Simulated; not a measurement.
**V2O5: structure and electronic properties**

Aim: for V2O5, find the equilibrium cell and compute bands, density of states and charges.

Method: DFT PBE+U+D3(BJ), scalar-relativistic, plane waves, PAW.

**What was measured.**

Vanadium pentoxide, V₂O₅ (α phase, orthorhombic, Pmmn)

α-V₂O₅ is a layered oxide with its layers normal to c in the standard setting of Pmmn. A compiled structure determination gives a short vanadyl bond of 1.585 Å, two equal bonds of 1.876 Å and one of 2.021 Å to the chain oxygens, and a long contact of 2.785 Å across the gap between layers [13]. Scanning tunnelling microscopy of V₂O₅(001)-type islands, grown on a V₆O₁₃-like base layer on graphite, shows a rectangular surface cell with a long side of 11.5 Å [12]. Electron microscopy of a commercial powder electrode gives a (200) plane spacing of 5.77 Å [14], which is half the a axis and not the distance between layers.

Reference works give a density of 3.36 g/cm³ at 20 °C [2], a formation enthalpy of −1551.3 kJ/mol at 298 K [3], a standard entropy of 130.5 ± 0.4 J/(K mol) [1] and a heat capacity Cp of 30.51 cal/(K mol) at 298.15 K [7]. The compiled ⁵¹V quadrupole coupling e²Qq is 0.86 MHz at 77 K, with an asymmetry parameter of 10 % [4].

Picosecond acoustics on a (001)-textured film gives an estimated longitudinal modulus of 24 GPa along the film normal [9].

Diffuse reflectance of calcined powders, read as a direct gap from a plot of [F(R)hν]², gives 2.08, 2.11 and 2.15 eV at room temperature for hydrothermal synthesis at 100, 180 and 200 °C; the rise is explained there by a Burstein–Moss shift [5]. The usual optical gap of V₂O₅ is near 2.3 eV. Electron–hole attraction places such an optical gap below the quasiparticle gap.

In polarised X-ray absorption at the O 1s edge of a cleaved crystal, with the electric field in the layer plane, the two prominent peaks lie about 2.5 eV apart [8]. Photoemission from sol-gel nanorod powders puts V 2p₃/₂ at 517.2 eV and O 1s at 530.2 eV, with C 1s set at 284.5 eV [11]. Their separation of 13.0 eV does not depend on that calibration.

Raman lines of spray-deposited films on coated glass include 279, 298, 525 and 697 cm⁻¹, the last assigned to antiphase V–O–V stretching, and, after annealing, 405, 484 and 993 cm⁻¹ [6]. The 993 cm⁻¹ line is assigned to V=O stretching and described as strongly shifted upwards by compressive stress [6], yet it lies close to the usual position for bulk V₂O₅. Infrared bands characteristic of V₂O₅, followed in mixtures milled with NaBH₄, lie at 482, 621, 838 and 1018 cm⁻¹, with a barely visible one at 514 cm⁻¹; those at 621 and 838 cm⁻¹ shift with milling time [10].

During lithium insertion into a film, the discharge plateaus after the first cycle lie at 3.2, 3.0 and 2.1 V against Li/Li⁺; those of the first lithiation are lower, which is ascribed to a large overpotential [9]. These are voltages under current, not equilibrium values.

Sources

[1] a printed reference work, on thermochemical data of vanadium and tungsten compounds
[2] a printed reference work, on melting points and densities of metallurgical oxides
[3] a printed reference work, on thermochemical data of elements and inorganic compounds
[4] a printed reference work, on nuclear quadrupole resonance data for vanadium and niobium
[5] "Impact of reaction temperatures on the particle size of V2O5 synthesized by facile hydrothermal technique and their auspicious photocatalytic performance in dye degradation" (2022, arXiv:2205.04046)
[6] "Annealing Effect on the Properties of Electrochromic V2O5 Thin Films Grown by Spray Deposition Technique" (2020, doi:10.3390/nano10122397)
[7] a printed reference work, on thermochemical properties of inorganic compounds and elements
[8] "Angular Dependent Soft X-ray Absorption Spectroscopy of V2O5 and V6O13" (1994, arXiv:cond-mat/9409096)
[9] "Thermal conductivity of intercalation, conversion, and alloying lithium-ion battery electrode materials as function of their state of charge" (2021, arXiv:2106.16040)
[10] "Effect of vanadium catalysts on hydrogen evolution from NaBH4" (2022, arXiv:2201.08121)
[11] "Vanadium oxide nanorods as an electrode material for solid state supercapacitor" (2022, doi:10.1038/s41598-022-25707-z)
[12] "Growth and Characterization of Ultrathin Vanadium Oxide Films on HOPG" (2022, doi:10.3390/nano12183134)
[13] a printed reference work, on bond valence and coordination in layered oxides
[14] "Unveiling Intercalation Chemistry via Interference‐Free Characterization Toward Advanced Aqueous Zinc/Vanadium Pentoxide Batteries" (2024, doi:10.1002/advs.202405134)

Compared below:

From “Impact of reaction temperatures on the particle size of V2O5 synthesized by facile hydrothermal technique and their auspicious photocatalytic performance in dye degradation”, 2022, arxiv:2205.04046, for a powder of V2O5 at 300 K: band gap 2.11 eV (direct).

The runs below are set against these values where they give the same quantity.

### 1 The starting structure

Symmetry: Pmn2_1, No. 31, orthorhombic system. The conventional cell has a = 11.503 Å, b = 4.369 Å, c = 3.557 Å, α = 90.00°, β = 90.00°, γ = 90.00°. V (site symmetry 1) is surrounded by 5 O at 1.57 to 2.03 Å. O (site symmetry m) has 2 V at 1.75 Å as nearest neighbours. O (site symmetry 1) is surrounded by 1 V at 1.57 Å. Around O (site symmetry 1) lie 3 V at 1.77 to 2.03 Å.

Coordinates:

```cif
data_structure
_symmetry_space_group_name_H-M 'P 1'
_symmetry_Int_Tables_number 1
_cell_length_a 11.5030
_cell_length_b 4.3690
_cell_length_c 3.5570
_cell_angle_alpha 90.000
_cell_angle_beta 90.000
_cell_angle_gamma 90.000
_cell_volume 178.76
loop_
_atom_site_label
_atom_site_type_symbol
_atom_site_fract_x
_atom_site_fract_y
_atom_site_fract_z
_atom_site_occupancy
V1 V 0.14800 0.09700 0.00000 1
V2 V 0.35200 0.90300 0.50000 1
V3 V 0.85200 0.09700 0.00000 1
V4 V 0.64800 0.90300 0.50000 1
O1 O 0.00000 0.08000 0.89000 1
O2 O 0.50000 0.92000 0.39000 1
O3 O 0.14800 0.45000 0.92000 1
O4 O 0.35200 0.55000 0.42000 1
O5 O 0.85200 0.45000 0.92000 1
O6 O 0.64800 0.55000 0.42000 1
O7 O 0.20000 0.03000 0.46000 1
O8 O 0.30000 0.97000 0.96000 1
O9 O 0.80000 0.03000 0.46000 1
O10 O 0.70000 0.97000 0.96000 1
```

Source of the structure: the Crystallography Open Database.

### 2 A first look at the start

The input, input.yaml:

```yaml
crystal:
  lattice:
    - [11.503, 0.0, 0.0]
    - [0.0, 4.369, 0.0]
    - [0.0, 0.0, 3.557]
  atoms:
    - { symbol: V, position: [0.148, 0.097, 0.0], spin: 2.0 }
    - { symbol: V, position: [0.352, 0.903, 0.5], spin: 2.0 }
    - { symbol: V, position: [0.852, 0.097, 0.0], spin: 2.0 }
    - { symbol: V, position: [0.648, 0.903, 0.5], spin: 2.0 }
    - { symbol: O, position: [0.0, 0.08, 0.89] }
    - { symbol: O, position: [0.5, 0.92, 0.39] }
    - { symbol: O, position: [0.148, 0.45, 0.92] }
    - { symbol: O, position: [0.352, 0.55, 0.42] }
    - { symbol: O, position: [0.852, 0.45, 0.92] }
    - { symbol: O, position: [0.648, 0.55, 0.42] }
    - { symbol: O, position: [0.2, 0.03, 0.46] }
    - { symbol: O, position: [0.3, 0.97, 0.96] }
    - { symbol: O, position: [0.8, 0.03, 0.46] }
    - { symbol: O, position: [0.7, 0.97, 0.96] }
basis:
  ecutwfc: 420
kpoints:
  mp_grid: { grid: [2, 4, 6] }
hamiltonian:
  xc: pbe
  dispersion: d3bj
  hubbard: { sites: [{ species: V, l: d, u_eff: 3.25 }] }
scf:
  occupations: { method: gaussian, width: 0.1 }
  lower_state_search: "off"
output:
  forces: true
  stress: true
  eigenvalues: true
  populations: true
magnetization:
  spin_polarized: true
```

On the command line:

```
dft run input.yaml --threads 4 --pin off --max-ram 10240MiB --backend cpu --events-out ev --progress --plain --runs-dir out
```

The program printed, shortened:

```text
[...]
SCF converged after 20 iterations
Magnetization: 0.0000 μB (56.0000 up, 56.0000 down)
Absolute magnetization: 0.0000 μB (∫|ρ↑−ρ↓|, with the PAW one-centre terms)
Spin contamination: 0.0000 ħ² per cell (⟨S²⟩ above its minimum at these occupations)
[...]
Free energy (F): -17315.411451 eV
[...]
E sigma→0 (E₀):  -17315.411451 eV
Fermi energy:    6.128125 eV
[...]
--- Forces (eV/Å), atoms counted from 1 ---
  atom   1  V     -0.77380601     0.89521256    -2.15650631
  atom   2  V      0.77380601    -0.89521256    -2.15650631
  atom   3  V      0.77380601     0.89521256    -2.15650631
  atom   4  V     -0.77380601    -0.89521256    -2.15650631
[...]
       -0.000000       0.000000      13.740932
  P = ⅓ Tr σ = 16.6013 GPa (166.013 kbar)
--- Band table (eV; the first three rows and the last of 48) ---
[...]
Occupation matrices written to <dir>
--- Löwdin populations: 14 sites ---
  site symbol       q [e]    m [muB]
     0      V     11.5557     0.0000
     1      V     11.5557     0.0000
     2      V     11.5557     0.0000
     3      V     11.5557     0.0000
     4      O      6.6279    -0.0000
     5      O      6.6279    -0.0000
     6      O      6.3834     0.0000
     7      O      6.3834     0.0000
     8      O      6.3834     0.0000
     9      O      6.3834     0.0000
    10      O      6.6454    -0.0000
    11      O      6.6454    -0.0000
    12      O      6.6454    -0.0000
    13      O      6.6454    -0.0000
  spilling = 0.003629 (of n_electrons = 112.000000)
```

Wall time 76 s (4 threads of Intel Xeon at 2.50GHz (Skylake/Cascade Lake), shared host); peak memory 0.95 GiB.

By site:

```tsv
atom	Löwdin electrons
V1	11.56
V2	11.56
V3	11.56
V4	11.56
O5	6.63
O6	6.63
O7	6.38
O8	6.38
O9	6.38
O10	6.38
O11	6.65
O12	6.65
O13	6.65
O14	6.65
```


The probe gives pressure 16.6 GPa, largest force 3.68 eV/Å, gap on this mesh 2.35 eV. With stress or forces this large, a rough relaxation on a coarse mesh goes ahead of the careful one.

(Part 1 of 4 ends here.)
